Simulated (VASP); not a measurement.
# TePb (Fm-3m) in VASP: single point with PBEsol

Aim: the single point of TePb with PBEsol.

Everything below comes from runs of VASP 6.6.1. Logs are shortened: lines on timing, memory, paths and dates and some standing lists are left out, and cuts for length are marked.

**What was measured.**

From a printed reference work, monograph, for a bulk crystal of TePb at 4.2 K: band gap 0.19 eV (direct).

How close the calculation comes is told below.

**1. The crystal as given**

The structure is cubic, space group Fm-3m (No. 225). Conventional cell: a = 6.462 Å, b = 6.462 Å, c = 6.462 Å, α = 90.00°, β = 90.00°, γ = 90.00°. Around Te (site symmetry m-3m) lie 6 Pb at 3.23 Å. Pb (site symmetry m-3m) is surrounded by 6 Te at 3.23 Å.

**2. Single point, PBEsol**

INCAR

```
  ALGO = Normal
  EDIFF = 1E-7
  ENCUT = 520
  GGA = PS
  ISIF = 2
  ISMEAR = 0
  LASPH = True
  LCHARG = True
  LELF = True
  LREAL = False
  LUSENCCL = False
  LVHAR = True
  LWAVE = False
  NBANDS = 17
  NELM = 100
  PREC = Accurate
  SIGMA = 0.01
```

KPOINTS

```
k-points
0
Gamma
  6 6 6
```

POSCAR

```
TePb
1.0
    0.0000000000      3.2310000000      3.2310000000
    3.2310000000      0.0000000000      3.2310000000
    3.2310000000      3.2310000000      0.0000000000
Te Pb
1 1
Direct
    0.5000000000      0.5000000000      0.5000000000
    0.0000000000      0.0000000000      0.0000000000
```

Potentials or basis: VASP PAW PBE potentials, release 64 (Te, Pb_d).

Started as:

```console
> cat potpaw_PBE.64/Te/POTCAR potpaw_PBE.64/Pb_d/POTCAR > POTCAR
> mpirun -np 1 vasp_std > vasp.out
```

OUTCAR:

```text
EDIFF = 1E-7
   ENCUT = 520
   GGA = PS
   ISIF = 2
   ISMEAR = 0
   LASPH = True
   LREAL = False
   NELM = 100
   PREC = Accurate

 ion  position               nearest neighbor table
   1  0.500  0.500  0.500-   2 3.23   2 3.23   2 3.23   2 3.23   2 3.23   2 3.23
   2  0.000  0.000  0.000-   1 3.23   1 3.23   1 3.23   1 3.23   1 3.23   1 3.23

  LATTYP: Found a face centered cubic cell.
 ALAT       =     6.4620000000

  Lattice vectors:

 A1 = (   0.0000000000,   3.2310000000,   3.2310000000)
 A2 = (   3.2310000000,   0.0000000000,   3.2310000000)
 A3 = (   3.2310000000,   3.2310000000,   0.0000000000)

Analysis of symmetry for initial positions (statically):
=====================================================================
 Subroutine PRICEL returns:
 Original cell was already a primitive cell.

 Routine SETGRP: Setting up the symmetry group for a
 face centered cubic supercell.

 Subroutine GETGRP returns: Found 48 space group operations
 (whereof 48 operations were pure point group operations)
 out of a pool of 48 trial point group operations.

The static configuration has the point symmetry O_h .

Analysis of symmetry for dynamics (positions and initial velocities):
=====================================================================
 Subroutine PRICEL returns:
 Original cell was already a primitive cell.

 Routine SETGRP: Setting up the symmetry group for a
 face centered cubic supercell.

 Subroutine GETGRP returns: Found 48 space group operations
 (whereof 48 operations were pure point group operations)
 out of a pool of 48 trial point group operations.

The dynamic configuration has the point symmetry O_h .

 Subroutine INISYM returns: Found 48 space group operations
 (whereof 48 operations are pure point group operations),
 and found     1 'primitive' translations

----------------------------------------------------------------------------------------

                                     Primitive cell

  volume of cell :      67.4592

  direct lattice vectors                    reciprocal lattice vectors
     0.000000000  3.231000000  3.231000000    -0.154750851  0.154750851  0.154750851
     3.231000000  0.000000000  3.231000000     0.154750851 -0.154750851  0.154750851
     3.231000000  3.231000000  0.000000000     0.154750851  0.154750851 -0.154750851

  length of vectors
     4.569324020  4.569324020  4.569324020     0.268036337  0.268036337  0.268036337

  position of ions in fractional coordinates (direct lattice)
     0.500000000  0.500000000  0.500000000
     0.000000000  0.000000000  0.000000000

  ion indices of the primitive-cell ions
   primitive index   ion index
                 1           1
                 2           2

----------------------------------------------------------------------------------------

 KPOINTS: k-points

Automatic generation of k-mesh.
 Grid dimensions read from file:
 generate k-points for:    6    6    6

 Generating k-lattice:

  Cartesian coordinates                     Fractional coordinates (reciprocal lattice)
    -0.025791809  0.025791809  0.025791809     0.166666667  0.000000000  0.000000000
     0.025791809 -0.025791809  0.025791809     0.000000000  0.166666667  0.000000000
     0.025791809  0.025791809 -0.025791809     0.000000000  0.000000000  0.166666667

  Length of vectors
     0.044672723  0.044672723  0.044672723

  Shift w.r.t. Gamma in fractional coordinates (k-lattice)
     0.000000000  0.000000000  0.000000000

 Subroutine IBZKPT returns following result:
 ===========================================

 Found     16 irreducible k-points:

 Following reciprocal coordinates:
            Coordinates               Weight
  0.000000  0.000000  0.000000      1.000000
  0.166667  0.000000  0.000000      8.000000
  0.333333  0.000000  0.000000      8.000000
  0.500000  0.000000  0.000000      4.000000
  0.166667  0.166667  0.000000      6.000000
  0.333333  0.166667  0.000000     24.000000
[... 8 lines left out ...]
 -0.333333  0.333333  0.166667     24.000000
 -0.333333  0.500000  0.166667     12.000000
   k-points           NKPTS =     16   k-points in BZ     NKDIM =     16   number of bands    NBANDS=     17
   number of dos      NEDOS =    301   number of ions     NIONS =      2
   total plane-waves  NPLWV =  46656
   dimension x,y,z NGX =    36 NGY =   36 NGZ =   36
   dimension x,y,z NGXF=    72 NGYF=   72 NGZF=   72
   ions per type =               1   1
   NGX,Y,Z   is equivalent  to a cutoff of  13.10, 13.10, 13.10 a.u.
   NGXF,Y,Z  is equivalent  to a cutoff of  26.20, 26.20, 26.20 a.u.
 SYSTEM =  unknown system
   PREC   = accura    normal or accurate (medium, high low for compatibility)
   ISTART =      0    job   : 0-new  1-cont  2-samecut
   ICHARG =      2    charge: 1-file 2-atom 10-const
   ISPIN  =      1    spin polarized calculation?
   LNONCOLLINEAR =      F non collinear calculations
   LSORBIT =      F    spin-orbit coupling
   LASPH  =      T    aspherical Exc in radial PAW
   ENCUT  =  520.0 eV  38.22 Ry    6.18 a.u.   8.50  8.50  8.50*2*pi/ulx,y,z
   NELM   =    100;   NELMIN=  2; NELMDL= -5     # of ELM steps
   EDIFF  = 0.1E-06   stopping-criterion for ELM
   LREAL  =      F    real-space projection
   EDIFFG = 0.1E-05   stopping-criterion for IOM
   NSW    =      0    number of steps for IOM
   IBRION =     -1    ionic relax: 0-MD 1-quasi-New 2-CG
   NFREE  =      0    steps in history (QN), initial steepest desc. (CG)
   ISIF   =      2    stress and relaxation
   ISYM   =      2    0-nonsym 1-usesym 2-fastsym
   POTIM  = 0.5000    time-step for ionic-motion
   TEBEG  =    0.0;   TEEND  =   0.0 temperature during run
   PSTRESS=    0.0 pullay stress
   NELECT =      20.0000    total number of electrons
   NUPDOWN=      -1.0000    fix difference up-down
   EMIN   =  10.00;   EMAX   =-10.00  energy-range for DOS
   EFERMI =   0.00;   METHOD = LEGACY
   ISMEAR =     0;   SIGMA  =   0.01  broadening in eV -4-tet -1-fermi 0-gaus
   EFERMI_NEDOS =   21; number of points for ismear=-14 and -15
   IALGO  =     38    algorithm
   IMIX   =      4    mixing-type and parameters
     AMIX     =   0.40;   BMIX     =  1.00
     AMIX_MAG =   1.60;   BMIX_MAG =  1.00
  volume/ion in A,a.u.               =      33.73       227.62
  Fermi-wavevector in a.u.,A,eV,Ry     =   1.091619  2.062861 16.213147  1.191633
  Thomas-Fermi vector in A             =   2.227868
   LORBIT       =      0    0 simple, 1 ext, 2 COOP (PROOUT), +10 PAW based schemes
   GGA     = PS    functional components
   LHFCALC =     F    Hartree Fock is set to
   AEXX    =    0.0000 exact exchange contribution
   IVDW    =     0    specifies the selected vdW correction
   LEPSILON=     F    determine dielectric tensor
   LRPA    =     F    only Hartree local field effects (RPA)
 non-spin polarized calculation
 Gauss-broadening in eV      SIGMA  =   0.01
  energy-cutoff  :      520.00
  volume of cell :       67.46
 maximum number of plane-waves:      1853
 NGX is ok and might be reduce to    36
   NGX = 17   NGY = 17   NGZ = 17

 number of electron      20.0000003 magnetization

 Free energy of the ion-electron system (eV)
  ---------------------------------------------------
  ext. energy  EPLUGINS =         0.00000000
  ---------------------------------------------------
  free energy    TOTEN  =        -8.25943924 eV

  energy without entropy =       -8.25943924  energy(sigma->0) =       -8.25943924

 E-fermi :   5.5052     XC(G=0):  -9.4707

 val. band max:        5.4585442790   @ k =   0.5000   0.0000   0.0000
 cond. band min:       6.1269183877   @ k =   0.5000   0.0000   0.0000
 fundamental gap:      0.6683741088
 Fermi energy:         5.5051777593

 k-point     1 :       0.0000    0.0000    0.0000
  band No.  band energies     occupation
      1     -11.1704      2.00000
      2     -11.1704      2.00000
      3     -11.1595      2.00000
      4     -11.1595      2.00000
      5     -11.1595      2.00000
      6      -6.5736      2.00000
[... 9 lines left out ...]
     16      11.2176      0.00000
     17      12.6940      0.00000

 k-point     2 :       0.1667    0.0000    0.0000
  band No.  band energies     occupation
      1     -11.1737      2.00000
      2     -11.1737      2.00000
      3     -11.1588      2.00000
      4     -11.1556      2.00000
      5     -11.1556      2.00000
      6      -6.3365      2.00000
[... 9 lines left out ...]
     16      11.7274      0.00000
     17      14.3599      0.00000

 k-point     3 :       0.3333    0.0000    0.0000
  band No.  band energies     occupation
      1     -11.1815      2.00000
      2     -11.1815      2.00000
      3     -11.1577      2.00000
      4     -11.1465      2.00000
      5     -11.1465      2.00000
      6      -5.6888      2.00000
[... 9 lines left out ...]
     16      13.0929      0.00000
     17      16.3764      0.00000

 k-point     4 :       0.5000    0.0000    0.0000
  band No.  band energies     occupation
      1     -11.1855      2.00000
      2     -11.1855      2.00000
      3     -11.1572      2.00000
      4     -11.1418      2.00000
      5     -11.1418      2.00000
      6      -5.1325      2.00000
[... 9 lines left out ...]
     16      14.6991      0.00000
     17      14.6991      0.00000
[... 183 lines left out ...]
      1     -11.2045      2.00000
      2     -11.1722      2.00000
      3     -11.1594      2.00000
      4     -11.1438      2.00000
      5     -11.1402      2.00000
      6      -5.2176      2.00000
[... 9 lines left out ...]
     16      14.4884      0.00000
     17      14.9868      0.00000

 k-point    15 :      -0.3333    0.3333    0.1667
  band No.  band energies     occupation
      1     -11.2078      2.00000
      2     -11.1751      2.00000
      3     -11.1522      2.00000
      4     -11.1498      2.00000
      5     -11.1364      2.00000
      6      -4.8343      2.00000
[... 9 lines left out ...]
     16      15.7062      0.00000
     17      15.8473      0.00000

 k-point    16 :      -0.3333    0.5000    0.1667
  band No.  band energies     occupation
      1     -11.2212      2.00000
      2     -11.1679      2.00000
      3     -11.1610      2.00000
      4     -11.1425      2.00000
      5     -11.1328      2.00000
      6      -4.7672      2.00000
[... 9 lines left out ...]
     16      16.1705      0.00000
     17      16.9704      0.00000

------------------------ aborting loop because EDIFF is reached ----------------------------------------

  FORCE on cell =-STRESS in cart. coord.  units (eV):
  Direction    XX          YY          ZZ          XY          YZ          ZX
  --------------------------------------------------------------------------------------
  -------------------------------------------------------------------------------------
  Total       -0.1696942     -0.1696942     -0.1696942      0.0000000      0.0000000     -0.0000000
  in kB       -4.0302943     -4.0302943     -4.0302943      0.0000000      0.0000000     -0.0000000
  external PRESSURE =      -4.0302943 kB  Pullay stress =       0.0000000 kB

 VOLUME and BASIS-vectors are now :
 -----------------------------------------------------------------------------
  energy-cutoff  :      520.00
  volume of cell :       67.46
      direct lattice vectors                 reciprocal lattice vectors
     0.000000000  3.231000000  3.231000000    -0.154750851  0.154750851  0.154750851
     3.231000000  0.000000000  3.231000000     0.154750851 -0.154750851  0.154750851
     3.231000000  3.231000000  0.000000000     0.154750851  0.154750851 -0.154750851

 POSITION                                       TOTAL-FORCE (eV/Angst)
 -----------------------------------------------------------------------------------
      3.23100      3.23100      3.23100         0.000000     -0.000000      0.000000
      0.00000      0.00000      0.00000         0.000000      0.000000     -0.000000
 -----------------------------------------------------------------------------------
    total drift:                               -0.000000      0.000000      0.000000

  FREE ENERGIE OF THE ION-ELECTRON SYSTEM (eV)
  ---------------------------------------------------
  free  energy   TOTEN  =        -8.2594392430 eV

  energy  without entropy=       -8.2594392430  energy(sigma->0) =       -8.25943924
```

It took 21 s on 1 × NVIDIA H100 80GB with 1 thread of AMD EPYC 7R13 (Zen 3), shared host; peak memory 1.3 GiB.

What came out:

| Property | Result |
| --- | --- |
| Free energy | -8.2594 eV |
| Pressure | -0.4 GPa |
| Band gap on the k mesh | 0.67 eV, direct |

Caveat: the PAW data sets were made with another functional, which shifts forces and pressure a little; spin-orbit coupling is left out, which as a rule narrows the gap of such compounds by several tenths of an eV.

**3. Comparison with measurements**

Step 2. A measured gap of TePb is 0.19 eV (direct; 4.2 K; a printed reference work, monograph); the calculated 0.67 eV misses it by +0.48 eV. Spin-orbit coupling on Pb, Te is left out. The value is that of PBEsol on a finite k mesh, which can miss the band edges, without temperature or zero-point motion.
